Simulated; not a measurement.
# HfC (rocksalt type): a single-point run

The task is a single-point run on HfC (rocksalt type). The structure is shown as the input types it.

Computed with an electronic-structure code (DFT, PBE, PAW with the program's default frozen-core files, scalar-relativistic, unless a step's input says otherwise).

**What is known from experiment.**

Hafnium carbide has the rock-salt structure ($Fm\bar{3}m$), with carbon in the octahedral holes of a face-centred cubic hafnium lattice and strong Hf–C bonds of mixed covalent, ionic and metallic character. The phase tolerates many carbon vacancies and its properties shift with carbon content, so the compiled values below are not fine tests of a calculation on stoichiometric HfC.

Reference works give the cubic cell edge as $4.638$ Å [7] and $4.64$ Å [9]; a third prints $4.641$ under the unit kX [8], though the number fits ångströms. At room temperature, zero-point motion and thermal expansion together enlarge the cell by roughly 0.1–0.2% over a static lattice, which is more than these values differ among themselves. The compiled X-ray density is $12.67$ g/cm³ [12], and a handbook gives $12.7$ g/cm³ [11]. An older handbook figure of $12.2$ g/cm³ [10] is too low for the ideal crystal with this cell.

The stiffness of the Hf–C network shows in the elastic modulus, measured by nanoindentation on a hot-pressed polycrystal at room temperature as $428 \pm 32$ GPa [1]. Compiled moduli are $433$ GPa [3] and $464$ GPa [2], the latter for hard-coating material, with a Poisson ratio of $0.18$ [2]. The first lies within the measured uncertainty and the second just above it.

Compiled mean linear expansion coefficients are $6.59 \times 10^{-6}$ K⁻¹ over 0–1200 °C [13] and $6.6 \times 10^{-6}$ K⁻¹ over 20–1500 °C [14]. An older value of $5.60 \times 10^{-6}$ K⁻¹ over 20–1000 °C [9] is low beside later measurements.

For the enthalpy of formation from the elements, compilations give $-230.1$ kJ/mol [4], $-251.04$ kJ/mol at 298 K [6] and $-60.1$ kcal/mol at 298.15 K [5]. The last two nearly coincide once converted, but both may be too negative.

In X-ray photoemission from an oxygen-deficient hafnium oxide film annealed in vacuum, a C 1s component at $282$ eV is attributed to Hf–C bonds, supported by new Hf 4f doublets [15]. It belongs to a carbide surface layer, not to bulk HfC.

Sources

[1] "High-entropy high-hardness metal carbides discovered by entropy descriptors" (2018, arXiv:1811.07730)
[2] a printed reference work, on hard coating materials and their mechanical thermal properties
[3] a printed reference work, on properties of hard compounds for cemented carbide tools
[4] a printed reference work, on thermochemical data of elements and inorganic compounds
[5] a printed reference work, on standard thermochemical properties of inorganic compounds
[6] a printed reference work, on heats of formation of ceramic compounds
[7] a printed reference work, on crystal data of ultrahigh-temperature ceramics and nitrides
[8] a printed reference work, on carbide, nitride and boride phases in superalloys
[9] a printed reference work, on properties of boride, silicide and carbide ceramics
[10] a printed reference work, on composition and properties of non-oxide ceramics
[11] a printed reference work, on thermal and electrical properties of inorganic compounds
[12] a printed reference work, on densities of metal borides and carbides
[13] a printed reference work, on physical properties of refractory transition metal compounds
[14] a printed reference work, on ultra-high temperature boride and carbide ceramics properties
[15] "Hafnium carbide formation in oxygen deficient hafnium oxide thin films" (2016, arXiv:1606.08227)

This is context; the session makes no direct comparison.

### 1 The starting structure

It takes space group Fm-3m (No. 225, cubic). Conventional cell: a = 4.491 Å, b = 4.491 Å, c = 4.491 Å, α = 90.00°, β = 90.00°, γ = 90.00°. Hf (site symmetry m-3m) has 6 C at 2.25 Å in its first shell of neighbours. C (site symmetry m-3m) is surrounded by 6 Hf at 2.25 Å.

As a file:

```
CELL_PARAMETERS angstrom
0.00000 2.24531 2.24531
2.24531 0.00000 2.24531
2.24531 2.24531 0.00000
ATOMIC_POSITIONS crystal
Hf 0.00000 0.00000 0.00000
C 0.50000 0.50000 0.50000
```

### 2 The calculation

input.yaml

```yaml
crystal:
  lattice:
    - [0.0, 2.2453061152, 2.2453061152]
    - [2.2453061152, 0.0, 2.2453061152]
    - [2.2453061152, 2.2453061152, 0.0]
  atoms:
    - { symbol: Hf, position: [0.0, 0.0, 0.0] }
    - { symbol: C, position: [0.5, 0.5, 0.5] }
kpoints:
  mp_grid: { grid: [15, 15, 15] }
scf:
  occupations: { method: fermi_dirac, width: 0.08 }
  mixing: { algorithm: broyden, beta: 1.0, ndim: 1, preconditioner: none }
  max_iter: 60
hamiltonian:
  xc: pbe
  pseudopotentials: { kind: paw }
output:
  forces: true
  stress: true
  eigenvalues: true
  populations: true
```

Run with:

```console
dft run input.yaml --threads 1 --pin off --max-ram 2048MiB --backend cpu --events-out ev --progress --plain --runs-dir out
```

What it wrote, shortened:

```text
[...]
Pseudopotentials: kind: paw
Pseudopotential: Hf, paw, valence charge 26, recommended cutoff 420 eV (normal)
Pseudopotential: C, paw, valence charge 4, recommended cutoff 420 eV (normal)
Functional definition: PBE
[...]
Crystal: 2 atoms, lattice volume = 22.639 Å³
Basis set: ecut = 420 eV, 459 PW (Γ), exchange–correlation on 48×48×48 points (8 copies of the dense FFT grid, shifted against one another)
Bands: 19, of which v1, the nominal top of the filled ones, is band 15 counted from 1 (14 counted from 0)
Symmetry: 48 space group operations
Space group: Fm-3m (ITA 225), of the structure as read, at distance tolerance 2.8e-5 Å
k-points: 120 of 3375
[...]
SCF iter   1: F=—  HF=-15973.925944 eV  |F-HF|=—  |Δ(HF+E_count)|=         —  Δρ=9.97e-4  dr2=1.55e-4  ethr=1.77e-3  ⟨swp⟩=5.0  Hψ=9569  notcnv=0
[...]
SCF iter   8: F=-15973.925717 eV  HF=-15973.925717 eV  |F-HF|=3.96e-9  |Δ(HF+E_count)|=   5.22e-7  Δρ=3.36e-6  dr2=2.08e-9  ethr=3.33e-10  ⟨swp⟩=3.4  Hψ=10295  notcnv=0
[...]
SCF converged after 8 iterations
Stability not checked: this state was not tested for a lower state beside it, because the mixer in use, unlike msr1, does not test its closes by its own steps (another_mixer; see scf.mixing.algorithm and scf.lower_state_search)
Free energy (F): -15973.925717 eV
[...]
E sigma→0 (E₀):  -15973.922672 eV
Entropy (-TS):   -0.006090 eV (-3.045 meV/atom)
Fermi energy:    22.520742 eV
[...]
--- Forces (eV/Å), atoms counted from 1 ---
  atom   1  Hf    -0.00000000     0.00000000    -0.00000000
  atom   2  C      0.00000000    -0.00000000     0.00000000
[...]
--- Stress (GPa, compression-positive) ---
       30.341156       0.000000       0.000000
       -0.000000      30.341156       0.000000
        0.000000       0.000000      30.341156
  P = ⅓ Tr σ = 30.3412 GPa (303.412 kbar)
--- Band table (eV; the first three rows and the last of 120) ---
  k-point 0: bands = ["-38.1994", "-6.6205", "-6.6205", "-6.6205", "9.6587", "11.8588", "11.8588", "11.8588", "11.8651", "11.9846", "11.9846", "11.9846", "23.6459", "23.6459", "23.6459", "23.8819", "23.8819", "23.8819", "26.1848"]
[...]
--- Löwdin populations: 2 sites ---
  site symbol       q [e]
     0     Hf     25.3163
     1      C      4.6508
  spilling = 0.001097 (of n_electrons = 30.000000)
```

Wall time 4.9 s (1 thread of Intel Xeon Platinum 8259CL at 2.50GHz (Skylake/Cascade Lake), shared host); peak memory 0.37 GiB.

### 3 Can this be trusted?

The run converged and reported no error. It gives a pressure of 30 GPa, which is large; a structure far from rest gives such values too, whatever the setting.

Look at the input: scf.mixing.algorithm is broyden; scf.mixing.beta is 1.0; scf.mixing.ndim is 1; scf.mixing.preconditioner is none. The risk: mixing too aggressive. Here it converged all the same; such a setting changes the road, not the converged state. Several mixing settings were changed at once, so this run can't tell how much each is to blame.

Run again and compare: delete scf.mixing.algorithm, scf.mixing.beta, scf.mixing.ndim and scf.mixing.preconditioner (the default then holds).

### 4 Second run, to compare

Besides the cure, the input differs in scf.max_iter.

Edit input.yaml of step 2 so:

```diff
@@ -12,4 +12,2 @@
   occupations: { method: fermi_dirac, width: 0.08 }
-  mixing: { algorithm: broyden, beta: 1.0, ndim: 1, preconditioner: none }
-  max_iter: 60
 hamiltonian:
```

Run with:

```console
dft run input.yaml --threads 1 --pin off --max-ram 2048MiB --backend cpu --events-out ev --progress --plain --runs-dir out
```

Excerpt of the output:

```text
[...]
Basis set: ecut = 420 eV, 459 PW (Γ), exchange–correlation on 48×48×48 points (8 copies of the dense FFT grid, shifted against one another)
[...]
k-points: 120 of 3375
[...]
SCF iter   1: F=—  HF=-15973.925946 eV  |F-HF|=—  |Δ(HF+E_count)|=         —  Δρ=9.97e-4  dr2=1.55e-4  ethr=1.77e-3  ⟨swp⟩=5.0  Hψ=9569  notcnv=0
preconditioner: auto → Kerker (q_TF=auto, 2.859 Å⁻¹)  [metal: Δε(μ)=0.017 eV  Ē_g=18.470 eV  σ=0.080 eV  W_gap=0.05  n_scr=14 (ndim 8)  ℏωp=41.3 eV  f_vac=0.000  D(μ)=0.29/eV (n_scr^D=0)]
SCF iter   2: F=—  HF=-15973.925706 eV  |F-HF|=—  |Δ(HF+E_count)|=   2.40e-4  Δρ=4.97e-4  dr2=2.29e-5  ethr=5.18e-7  ⟨swp⟩=2.5  Hψ=5182  notcnv=0
[...]
SCF iter   5: F=-15973.925717 eV  HF=-15973.925717 eV  |F-HF|=1.22e-8  |Δ(HF+E_count)|=   1.59e-7  Δρ=2.07e-5  dr2=6.27e-8  ethr=1.05e-9  ⟨swp⟩=2.0  Hψ=4075  notcnv=0
SCF iter   6: F=-15973.925717 eV  HF=-15973.925717 eV  |F-HF|=6.01e-9  |Δ(HF+E_count)|=  6.77e-10  Δρ=6.82e-6  dr2=4.75e-9  ethr=2.09e-10  ⟨swp⟩=3.3  Hψ=9269  notcnv=0
[...]
SCF converged after 6 iterations
Free energy (F): -15973.925717 eV
[...]
E sigma→0 (E₀):  -15973.922672 eV
[...]
Fermi energy:    22.520697 eV
[...]
  P = ⅓ Tr σ = 30.3417 GPa (303.417 kbar)
[...]
```

Wall time 3.7 s (1 thread of Intel Xeon Platinum 8259CL at 2.50GHz (Skylake/Cascade Lake), shared host); peak memory 0.38 GiB.

| run | ending | energy change | pressure (GPa) | gap (eV) | force (eV/Å) | cycles | time |
| --- | --- | --- | --- | --- | --- | --- | --- |
| first try | converged | 0.0 meV/atom | 30.3 | 0.00 | 0.00 | 8 | 4.9 s |
| second try | converged | 0 | 30.3 | 0.00 | 0.00 | 6 | 3.7 s |

### 5 Summary of results

| quantity | value |
| --- | --- |
| first try | converged, 8 SCF cycles |
| setting under test | mixing.algorithm broyden, mixing.beta 1.0, mixing.ndim 1, preconditioner none |
| second try | converged, 6 SCF cycles |
| energy (zero set by the potentials) | -15973.9257 eV |
| pressure | 30.34 GPa |
| gap on the mesh | none (metal on this mesh) |
| largest force | 0.000 eV/Å |

**Reading.** Both runs end at the same energy: the doubtful setting did not spoil the result here, but it cost 8 cycles against 6. The structure is not at rest: the sound run finds 30 GPa, so these are no properties of the relaxed crystal. 
